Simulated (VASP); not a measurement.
# CdTe (F-43m) in VASP: single point with r2SCAN

Aim: the single point of CdTe with r2SCAN.

Everything below comes from runs of VASP 6.6.1. Logs are shortened: lines on timing, memory, paths and dates and some standing lists are left out, and cuts for length are marked.

**Measured values to compare with.**

A printed reference work, data compilation reports, for a bulk crystal of CdTe at 0 K: band gap 1.607 eV.

The runs below are set against these values where they give the same quantity.

**1. Starting point**

The structure is cubic, space group F-43m (No. 216). The conventional cell has a = 6.480 Å, b = 6.480 Å, c = 6.480 Å, α = 90.00°, β = 90.00°, γ = 90.00°. Around Cd (site symmetry -43m) lie 4 Te at 2.81 Å. Te (site symmetry -43m) has 4 Cd at 2.81 Å as nearest neighbours.

**2. Single point, r2SCAN**

The input, POSCAR:

```
CdTe
1.0
    0.0000000000      3.2400000000      3.2400000000
    3.2400000000      0.0000000000      3.2400000000
    3.2400000000      3.2400000000      0.0000000000
Cd Te
1 1
Direct
    0.0000000000      0.0000000000      0.0000000000
    0.2500000000      0.2500000000      0.2500000000
```

The input, INCAR.step1:

```
SYSTEM = CdTe
PREC     = Accurate       ! precision mode
ENCUT    = 520            ! plane-wave cutoff, eV
ISMEAR   = 0              ! smearing method
SIGMA    = 0.01           ! smearing width, eV
LREAL    = .FALSE.        ! projectors in reciprocal space
LASPH    = .TRUE.         ! aspherical terms in the spheres
NELM     = 80             ! most SCF steps
NBANDS   = 16             ! bands
GGA      = PE             ! functional
ALGO     = Normal         ! electronic algorithm
EDIFF    = 1E-4           ! SCF threshold, eV
LWAVE    = .TRUE.         ! write WAVECAR
LCHARG   = .FALSE.        ! write CHGCAR
```

The input, INCAR.step2:

```
SYSTEM = CdTe
PREC     = Accurate       ! precision mode
ENCUT    = 520            ! plane-wave cutoff, eV
EDIFF    = 1E-6           ! SCF threshold, eV
ISMEAR   = 0              ! smearing method
SIGMA    = 0.01           ! smearing width, eV
LREAL    = .FALSE.        ! projectors in reciprocal space
LASPH    = .TRUE.         ! aspherical terms in the spheres
NELM     = 80             ! most SCF steps
ALGO     = Normal         ! electronic algorithm
ISIF     = 2              ! what is computed and relaxed
LWAVE    = .FALSE.        ! write WAVECAR
LCHARG   = .FALSE.        ! write CHGCAR
METAGGA  = R2SCAN         ! meta-GGA
LMIXTAU  = .TRUE.       
NBANDS   = 16             ! bands
ISTART   = 1
```

The input, KPOINTS:

```
regular mesh
0
G
  6 6 6
  0 0 0
```

Potentials or basis: VASP PAW PBE potentials, release 64 (Cd, Te).

Command:

```sh
cat potpaw_PBE.64/Cd/POTCAR potpaw_PBE.64/Te/POTCAR > POTCAR
cp INCAR.step1 INCAR
mpirun -np 1 vasp_std > vasp.out
cp INCAR.step2 INCAR
mpirun -np 1 vasp_std > vasp.out
```

OUTCAR:

```text
SYSTEM = CdTe
   PREC = Accurate
   ENCUT = 520
   EDIFF = 1E-6
   ISMEAR = 0
   LREAL = .FALSE.
   LASPH = .TRUE.
   NELM = 80
   ISIF = 2
   METAGGA = R2SCAN
   ISTART = 1

 ion  position               nearest neighbor table
   1  0.000  0.000  0.000-   2 2.81   2 2.81   2 2.81   2 2.81
   2  0.250  0.250  0.250-   1 2.81   1 2.81   1 2.81   1 2.81

  LATTYP: Found a face centered cubic cell.
 ALAT       =     6.4800000000

  Lattice vectors:

 A1 = (   0.0000000000,   3.2400000000,   3.2400000000)
 A2 = (   3.2400000000,   0.0000000000,   3.2400000000)
 A3 = (   3.2400000000,   3.2400000000,   0.0000000000)

Analysis of symmetry for initial positions (statically):
=====================================================================
 Subroutine PRICEL returns:
 Original cell was already a primitive cell.

 Routine SETGRP: Setting up the symmetry group for a
 face centered cubic supercell.

 Subroutine GETGRP returns: Found 24 space group operations
 (whereof 24 operations were pure point group operations)
 out of a pool of 48 trial point group operations.

The static configuration has the point symmetry T_d .

Analysis of symmetry for dynamics (positions and initial velocities):
=====================================================================
 Subroutine PRICEL returns:
 Original cell was already a primitive cell.

 Routine SETGRP: Setting up the symmetry group for a
 face centered cubic supercell.

 Subroutine GETGRP returns: Found 24 space group operations
 (whereof 24 operations were pure point group operations)
 out of a pool of 48 trial point group operations.

The dynamic configuration has the point symmetry T_d .

 Subroutine INISYM returns: Found 24 space group operations
 (whereof 24 operations are pure point group operations),
 and found     1 'primitive' translations

----------------------------------------------------------------------------------------

                                     Primitive cell

  volume of cell :      68.0244

  direct lattice vectors                    reciprocal lattice vectors
     0.000000000  3.240000000  3.240000000    -0.154320988  0.154320988  0.154320988
     3.240000000  0.000000000  3.240000000     0.154320988 -0.154320988  0.154320988
     3.240000000  3.240000000  0.000000000     0.154320988  0.154320988 -0.154320988

  length of vectors
     4.582051942  4.582051942  4.582051942     0.267291791  0.267291791  0.267291791

  position of ions in fractional coordinates (direct lattice)
     0.000000000  0.000000000  0.000000000
     0.250000000  0.250000000  0.250000000

  ion indices of the primitive-cell ions
   primitive index   ion index
                 1           1
                 2           2

----------------------------------------------------------------------------------------

 KPOINTS: regular mesh

Automatic generation of k-mesh.
 Grid dimensions read from file:
 generate k-points for:    6    6    6

 Generating k-lattice:

  Cartesian coordinates                     Fractional coordinates (reciprocal lattice)
    -0.025720165  0.025720165  0.025720165     0.166666667  0.000000000  0.000000000
     0.025720165 -0.025720165  0.025720165     0.000000000  0.166666667  0.000000000
     0.025720165  0.025720165 -0.025720165     0.000000000  0.000000000  0.166666667

  Length of vectors
     0.044548632  0.044548632  0.044548632

  Shift w.r.t. Gamma in fractional coordinates (k-lattice)
     0.000000000  0.000000000  0.000000000

 Subroutine IBZKPT returns following result:
 ===========================================

 Found     16 irreducible k-points:

 Following reciprocal coordinates:
            Coordinates               Weight
  0.000000  0.000000  0.000000      1.000000
  0.166667  0.000000  0.000000      8.000000
  0.333333  0.000000  0.000000      8.000000
  0.500000  0.000000  0.000000      4.000000
  0.166667  0.166667  0.000000      6.000000
  0.333333  0.166667  0.000000     24.000000
[... 8 lines left out ...]
 -0.333333  0.333333  0.166667     24.000000
 -0.333333  0.500000  0.166667     12.000000
   k-points           NKPTS =     16   k-points in BZ     NKDIM =     16   number of bands    NBANDS=     16
   number of dos      NEDOS =    301   number of ions     NIONS =      2
   total plane-waves  NPLWV =  46656
   dimension x,y,z NGX =    36 NGY =   36 NGZ =   36
   dimension x,y,z NGXF=    72 NGYF=   72 NGZF=   72
   ions per type =               1   1
   NGX,Y,Z   is equivalent  to a cutoff of  13.06, 13.06, 13.06 a.u.
   NGXF,Y,Z  is equivalent  to a cutoff of  26.12, 26.12, 26.12 a.u.
 SYSTEM =  CdTe
   PREC   = accura    normal or accurate (medium, high low for compatibility)
   ISTART =      1    job   : 0-new  1-cont  2-samecut
   ICHARG =      0    charge: 1-file 2-atom 10-const
   ISPIN  =      1    spin polarized calculation?
   LNONCOLLINEAR =      F non collinear calculations
   LSORBIT =      F    spin-orbit coupling
   LASPH  =      T    aspherical Exc in radial PAW
   ENCUT  =  520.0 eV  38.22 Ry    6.18 a.u.   8.52  8.52  8.52*2*pi/ulx,y,z
   NELM   =     80;   NELMIN=  2; NELMDL=  0     # of ELM steps
   EDIFF  = 0.1E-05   stopping-criterion for ELM
   LREAL  =      F    real-space projection
   EDIFFG = 0.1E-04   stopping-criterion for IOM
   NSW    =      0    number of steps for IOM
   IBRION =     -1    ionic relax: 0-MD 1-quasi-New 2-CG
   NFREE  =      0    steps in history (QN), initial steepest desc. (CG)
   ISIF   =      2    stress and relaxation
   ISYM   =      2    0-nonsym 1-usesym 2-fastsym
   POTIM  = 0.5000    time-step for ionic-motion
   TEBEG  =    0.0;   TEEND  =   0.0 temperature during run
   PSTRESS=    0.0 pullay stress
   NELECT =      18.0000    total number of electrons
   NUPDOWN=      -1.0000    fix difference up-down
   EMIN   =  10.00;   EMAX   =-10.00  energy-range for DOS
   EFERMI =   0.00;   METHOD = LEGACY
   ISMEAR =     0;   SIGMA  =   0.01  broadening in eV -4-tet -1-fermi 0-gaus
   EFERMI_NEDOS =   21; number of points for ismear=-14 and -15
   IALGO  =     38    algorithm
   IMIX   =      4    mixing-type and parameters
     AMIX     =   0.40;   BMIX     =  1.00
     AMIX_MAG =   1.60;   BMIX_MAG =  1.00
  volume/ion in A,a.u.               =      34.01       229.53
  Fermi-wavevector in a.u.,A,eV,Ry     =   1.051019  1.986138 15.029559  1.104641
  Thomas-Fermi vector in A             =   2.186046
   LORBIT       =      0    0 simple, 1 ext, 2 COOP (PROOUT), +10 PAW based schemes
   METAGGA = R2SCAN    functional components
   LHFCALC =     F    Hartree Fock is set to
   AEXX    =    0.0000 exact exchange contribution
   IVDW    =     0    specifies the selected vdW correction
   LEPSILON=     F    determine dielectric tensor
   LRPA    =     F    only Hartree local field effects (RPA)
 non-spin polarized calculation
 Gauss-broadening in eV      SIGMA  =   0.01
  energy-cutoff  :      520.00
  volume of cell :       68.02
 maximum number of plane-waves:      1853
 NGX is ok and might be reduce to    36
   NGX = 17   NGY = 17   NGZ = 17

 number of electron      17.9999996 magnetization

 Free energy of the ion-electron system (eV)
  ---------------------------------------------------
  ext. energy  EPLUGINS =         0.00000000
  ---------------------------------------------------
  free energy    TOTEN  =       -46.62766523 eV

  energy without entropy =      -46.62766523  energy(sigma->0) =      -46.62766523

 E-fermi :   2.1495     XC(G=0):  -9.1056

 val. band max:        2.1075503830   @ k =   0.0000   0.0000   0.0000
 cond. band min:       3.3816336376   @ k =   0.0000   0.0000   0.0000
 fundamental gap:      1.2740832546
 Fermi energy:         2.1495209022

 k-point     1 :       0.0000    0.0000    0.0000
  band No.  band energies     occupation
      1      -9.4233      2.00000
      2      -6.4577      2.00000
      3      -6.4577      2.00000
      4      -6.4577      2.00000
      5      -6.1724      2.00000
      6      -6.1724      2.00000
[... 8 lines left out ...]
     15      11.9374      0.00000
     16      11.9374      0.00000

 k-point     2 :       0.1667    0.0000    0.0000
  band No.  band energies     occupation
      1      -9.3199      2.00000
      2      -6.4378      2.00000
      3      -6.4378      2.00000
      4      -6.3668      2.00000
      5      -6.1735      2.00000
      6      -6.1735      2.00000
[... 8 lines left out ...]
     15      11.0300      0.00000
     16      11.0482      0.00000

 k-point     3 :       0.3333    0.0000    0.0000
  band No.  band energies     occupation
      1      -9.1140      2.00000
      2      -6.4030      2.00000
      3      -6.4030      2.00000
      4      -6.1694      2.00000
      5      -6.1694      2.00000
      6      -6.0650      2.00000
[... 8 lines left out ...]
     15      11.4848      0.00000
     16      11.4849      0.00000

 k-point     4 :       0.5000    0.0000    0.0000
  band No.  band energies     occupation
      1      -9.0137      2.00000
      2      -6.3890      2.00000
      3      -6.3890      2.00000
      4      -6.1632      2.00000
      5      -6.1632      2.00000
      6      -5.7971      2.00000
[... 8 lines left out ...]
     15      13.0039      0.00000
     16      13.0039      0.00000

 k-point     5 :       0.1667    0.1667    0.0000
  band No.  band energies     occupation
      1      -9.2858      2.00000
      2      -6.4176      2.00000
      3      -6.4176      2.00000
      4      -6.3669      2.00000
      5      -6.1803      2.00000
      6      -6.1643      2.00000
[... 8 lines left out ...]
     15      11.8552      0.00000
     16      12.1889      0.00000

 k-point     6 :       0.3333    0.1667    0.0000
  band No.  band energies     occupation
      1      -9.1154      2.00000
      2      -6.3901      2.00000
      3      -6.3785      2.00000
      4      -6.2259      2.00000
      5      -6.1582      2.00000
      6      -6.0922      2.00000
[... 8 lines left out ...]
     15      12.3801      0.00000
     16      12.3972      0.00000
[... 115 lines left out ...]
 k-point    13 :       0.5000    0.5000    0.0000
  band No.  band energies     occupation
      1      -8.8899      2.00000
      2      -6.2831      2.00000
      3      -6.2831      2.00000
      4      -6.2807      2.00000
      5      -6.1400      2.00000
      6      -5.6449      2.00000
[... 8 lines left out ...]
     15      13.4485      0.00000
     16      14.2450      0.00000

 k-point    14 :       0.5000    0.3333    0.1667
  band No.  band energies     occupation
      1      -8.9845      2.00000
      2      -6.3545      2.00000
      3      -6.3462      2.00000
      4      -6.2154      2.00000
      5      -6.1589      2.00000
      6      -5.8350      2.00000
[... 8 lines left out ...]
     15      13.0268      0.00000
     16      14.1698      0.00000

 k-point    15 :      -0.3333    0.3333    0.1667
  band No.  band energies     occupation
      1      -8.9218      2.00000
      2      -6.3445      2.00000
      3      -6.3312      2.00000
      4      -6.1978      2.00000
      5      -6.1689      2.00000
      6      -5.6341      2.00000
[... 8 lines left out ...]
     15      13.2238      0.00000
     16      13.9197      0.00000

 k-point    16 :      -0.3333    0.5000    0.1667
  band No.  band energies     occupation
      1      -8.8912      2.00000
      2      -6.3147      2.00000
      3      -6.3146      2.00000
      4      -6.2233      2.00000
      5      -6.1586      2.00000
      6      -5.5814      2.00000
[... 8 lines left out ...]
     15      13.7504      0.00000
     16      14.1477      0.00000

------------------------ aborting loop because EDIFF is reached ----------------------------------------

  FORCE on cell =-STRESS in cart. coord.  units (eV):
  Direction    XX          YY          ZZ          XY          YZ          ZX
  --------------------------------------------------------------------------------------
  -------------------------------------------------------------------------------------
  Total        0.7263376      0.7263376      0.7263376     -0.0000000      0.0000000      0.0000000
  in kB       17.1074029     17.1074029     17.1074029     -0.0000000      0.0000000      0.0000000
  external PRESSURE =      17.1074029 kB  Pullay stress =       0.0000000 kB

 VOLUME and BASIS-vectors are now :
 -----------------------------------------------------------------------------
  energy-cutoff  :      520.00
  volume of cell :       68.02
      direct lattice vectors                 reciprocal lattice vectors
     0.000000000  3.240000000  3.240000000    -0.154320988  0.154320988  0.154320988
     3.240000000  0.000000000  3.240000000     0.154320988 -0.154320988  0.154320988
     3.240000000  3.240000000  0.000000000     0.154320988  0.154320988 -0.154320988

 POSITION                                       TOTAL-FORCE (eV/Angst)
 -----------------------------------------------------------------------------------
      0.00000      0.00000      0.00000        -0.000000     -0.000000      0.000000
      1.62000      1.62000      1.62000         0.000000      0.000000     -0.000000
 -----------------------------------------------------------------------------------
    total drift:                               -0.000001     -0.000001     -0.000001

  FREE ENERGIE OF THE ION-ELECTRON SYSTEM (eV)
  ---------------------------------------------------
  free  energy   TOTEN  =       -46.6276652311 eV

  energy  without entropy=      -46.6276652311  energy(sigma->0) =      -46.62766523
```

Wall time 40 s (1 thread of Intel Xeon Platinum 8559C (Emerald Rapids), shared host); peak memory 0.22 GiB.

Results:

| Quantity | Value |
| --- | --- |
| Free energy | -46.6277 eV |
| Pressure | 1.7 GPa |
| Band gap on the k mesh | 1.27 eV, direct |

Caveat: the PAW data sets were made with another functional, which shifts forces and pressure a little; spin-orbit coupling is left out, which moves the levels of the heavy elements.

**3. Comparison with measurements**

Step 2. Against the measured gap of CdTe, 1.607 eV (0 K; a printed reference work, data compilation), the calculated 1.27 eV is off by -0.33 eV. Spin-orbit coupling on Cd, Te is left out. The value is that of r2SCAN, without temperature or zero-point motion.
